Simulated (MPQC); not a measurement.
**H2S (hydrogen sulfide) at HF/aug-cc-pVTZ**

What is the energy change on altering one bond length of H2S (hydrogen sulfide) at HF/aug-cc-pVTZ? 

Program for the calculation: MPQC 2.3.1.

**Experimental background.**

Apart from one Raman measurement, the values here are compiled in reference works and serve as general benchmarks, not as fine tests.

For the gas in its ground electronic state, X ¹A₁, infrared spectroscopy gives the symmetric stretch ν₁ at 2614.6 cm⁻¹ and the bend ν₂ at 1182.7 cm⁻¹ [5]. These are anharmonic fundamentals, so harmonic frequencies calculated at the potential minimum should lie higher, by roughly 100 cm⁻¹ for the stretch and 30 cm⁻¹ for the bend. The ground-state rotational constants are A₀ = 10.374, B₀ = 8.991 and C₀ = 4.732 cm⁻¹ [5]; B₀ is slightly below the usual value.

The S–H bond length is given as 133.6 pm [11], 134 pm [16] and 1.33 Å [7]. The H–S–H angle is given as 92.1° [11], 92° from spectroscopy [12] and 92.25° for the vapour [13].

The first ionisation energy is 10.458 eV by photoionisation [5], with 10.4 eV in another compilation [14]. Electron spectroscopy gives 10.5 eV for vertical ionisation from the outermost valence shell [15], which is the value to set beside a calculation at fixed geometry. In the ultraviolet, the A–X absorption continuum has its maximum at 1950 Å [5], or about 6.4 eV.

The electric dipole moment is listed as 0.97833 × 10⁻¹⁸ esu cm [8], which is the same as 0.97833 D, and also as 0.97 D [9]; the 0.95 D of another compilation [7] is slightly low.

The enthalpy of formation from the elements at 0 K is −17.70 kJ/mol in one evaluation [1] and −4.18 ± 0.15 kcal/mol for the ideal gas in another [2]; the two agree within that uncertainty. The standard entropy of the gas at 298 K is 205.69 J/(mol K) [4], and the HS–H bond dissociation energy is 377 kJ/mol [17].

For the isotopologue HDS, hyperfine structure in rotational transitions gives a deuteron quadrupole coupling along the S–D bond of 154.7 ± 1.6 kHz [10]. The asymmetry parameter at the deuteron, −0.12 ± 0.13 [10], is not distinguishable from zero.

Some values need more caution. Raman spectroscopy at room temperature places ν₁ at 2602 cm⁻¹ in a natural fluorite-hosted inclusion, where H₂S is mixed with CH₄, CO₂ and N₂ [6]; the infrared value above is the better match for an isolated molecule. The compiled formation enthalpy at 298 K, −4.77 kcal/mol [3], is slightly less negative than the usual value of roughly −4.9 kcal/mol. The proton affinity of 712 kJ/mol [19] is an older value, above the modern value of about 705 kJ/mol. The mean polarisability volume of 36.8 × 10⁻²⁵ cm³ [20] is also old and slightly low. The molar heat capacity of 36.11 J/(mol K) at 288.15 K and 1 atm [18] is about 5% too high.

Sources

[1] a printed reference work, on atmospheric reaction rates and gas-phase formation enthalpies
[2] a printed reference work, on enthalpies of formation of small gas molecules
[3] a printed reference work, on heats and free energies of formation of compounds
[4] a printed reference work, on standard thermodynamic data of ions and compounds
[5] a printed reference work, on molecular constants of electronic states of triatomic hydrides
[6] "Phase transitions in natural C-O-H-N-S fluid inclusions - implications for gas mixtures and the behavior of solid H2S at low temperatures" (2021, doi:10.1038/s41467-021-27269-6)
[7] a printed reference work, on dipole moments and bond data of small molecules
[8] a printed reference work, on physical properties of adsorbate gases and vapors
[9] a printed reference work, on bond lengths and dipole moments of small molecules
[10] a printed reference work, on deuteron quadrupole hyperfine structure of small molecules
[11] a printed reference work, on bond lengths and angles of period 3 molecules
[12] a printed reference work, on molecular spectroscopy data for small molecules
[13] a printed reference work, on XH stretching frequencies of simple hydrides
[14] a printed reference work, on ionization potentials of molecular species
[15] a printed reference work, on molecular photoionization in astrophysics and aeronomy
[16] a printed reference work, on bonding and hybridisation in main-group hydrides
[17] a printed reference work, on melting points, boiling points and bond dissociation energies
[18] a printed reference work, on heat capacities of gases and energy equipartition
[19] a printed reference work, on gas-phase proton affinities and acid-base strength
[20] a printed reference work, on high-pressure gas chromatography with supercritical mobile phases

This is context; the session makes no direct comparison.

## Step 1: The system as given

H2S has 3 atoms, charge 0, and is taken as a singlet. As SMILES, `S`. The shape is that of a PBE0-D4/def2-TZVP optimisation.

Bond lengths: S1–H2 1.341 Å, S1–H3 1.341 Å. Angles: H2–S1–H3 92.3°.

## Step 2: A single-point energy at HF/aug-cc-pVTZ

File input.in:

```
% emacs should use -*- KeyVal -*- mode
molecule<Molecule>: (
   symmetry = c1
   unit = angstrom
   { atoms geometry } = {
      S  [ 0.495500    -0.280600     0.243900 ]
      H  [ 0.097900     0.997700     0.162400 ]
      H  [ -0.593400    -0.717100    -0.406300 ]
   }
)
basis<GaussianBasisSet>: (
   name = "aug-cc-pVTZ"
   molecule = $:molecule
   basisdir = "."
   puream = yes
)
mpqc: (
   checkpoint = no
   savestate = no
   restart = no
   do_energy = yes
   do_gradient = no
   optimize = no
   mole<CLHF>: (
      molecule = $:molecule
      basis = $:basis
      total_charge = 0
      memory = 1000000000
      print_evals = yes
      print_npa = yes
      maxiter = 120
      value_accuracy = 1e-08
      guess_wavefunction<CLHF>: (
         molecule = $:molecule
         total_charge = 0
         memory = 1000000000
         value_accuracy = 1e-3
         basis<GaussianBasisSet>: (
            name = "STO-2G"
            molecule = $:molecule
         )
      )
   )
)
```

The basis set aug-cc-pVTZ is read from a file made from the Basis Set Exchange's data (not shown).

Started as:

```sh
mpqc input.in > input.out
```

The program printed, shortened:

```text
MPQC: Massively Parallel Quantum Chemistry
[...]
      CLSCF::init: total charge = 0
[...]
      nbasis = 11
[...]
      iter     1 energy = -383.3586270970 delta = 7.47509e-01
[...]
  LUMO is    10   A =   0.028747
  total scf energy = -398.7137891349
Value of the MolecularEnergy: -398.7137891349
[...]
      symmetry = c1
[...]
```

Run time: 20 s. Hardware: 1 thread of Arm Neoverse N1, shared host; peak memory 0.52 GiB.

## Step 3: The distorted shape

File run.in:

```
molecule<Molecule>: (
  symmetry = c1
  unit = bohr
  { atoms geometry } = {
    S  [ 1.55360432  -0.28282586   0.82947261 ]
    H  [ 0.80224921   2.13281104   0.67545993 ]
    H  [ -1.12136348  -1.35512260  -0.76779572 ]
  }
)
basis<GaussianBasisSet>: (
  name = "aug-cc-pVTZ"
  molecule = $:molecule
  basisdir = "."
  puream = yes
)
mpqc: (
  checkpoint = no
  savestate = no
  restart = no
  do_energy = yes
  do_gradient = no
  optimize = no
  mole<CLHF>: (
    molecule = $:molecule
    basis = $:basis
    total_charge = 0
    memory = 1000000000
    print_evals = yes
    print_npa = yes
    maxiter = 120
    value_accuracy = 1e-08
    guess_wavefunction<CLHF>: (
      molecule = $:molecule
      total_charge = 0
      memory = 1000000000
      value_accuracy = 1e-3
      basis<GaussianBasisSet>: (
        name = "MINI (Huzinaga)"
        molecule = $:molecule
      )
    )
  )
)
```

The basis set aug-cc-pVTZ is read from a file made from the Basis Set Exchange's data (not shown).

Started as:

```sh
mpqc run.in > run.out
```

The program printed, shortened:

```text
MPQC: Massively Parallel Quantum Chemistry
[...]
      CLSCF::init: total charge = 0
[...]
      nbasis = 11
[...]
      iter     1 energy = -396.4902556832 delta = 7.39509e-01
[...]
  LUMO is    10   A =   0.021503
  total scf energy = -398.6641389510
Value of the MolecularEnergy: -398.6641389510
[...]
      symmetry = c1
[...]
```

Run time: 21 s. Hardware: 1 thread of Arm Neoverse N1, shared host; peak memory 0.51 GiB.

## Step 4: What came out

At HF/aug-cc-pVTZ:

| quantity | value |
| --- | --- |
| first shape: total energy | -398.71379 Eh |
| first shape: HOMO energy | -10.49 eV |
| first shape: LUMO energy | 0.78 eV |
| first shape: HOMO–LUMO gap | 11.27 eV |
| distorted shape: total energy | -398.66414 Eh |
| distorted shape: HOMO energy | -10.51 eV |
| distorted shape: LUMO energy | 0.59 eV |
| distorted shape: HOMO–LUMO gap | 11.10 eV |
| energy change with the S1–H3 bond stretched from 1.341 to 1.744 Å | 1.351 eV |

What this shows: With the S1–H3 bond stretched from 1.341 to 1.744 Å the energy rises by 1.35 eV (31 kcal/mol). The first shape isn't relaxed at this level, so the change isn't measured from a minimum.
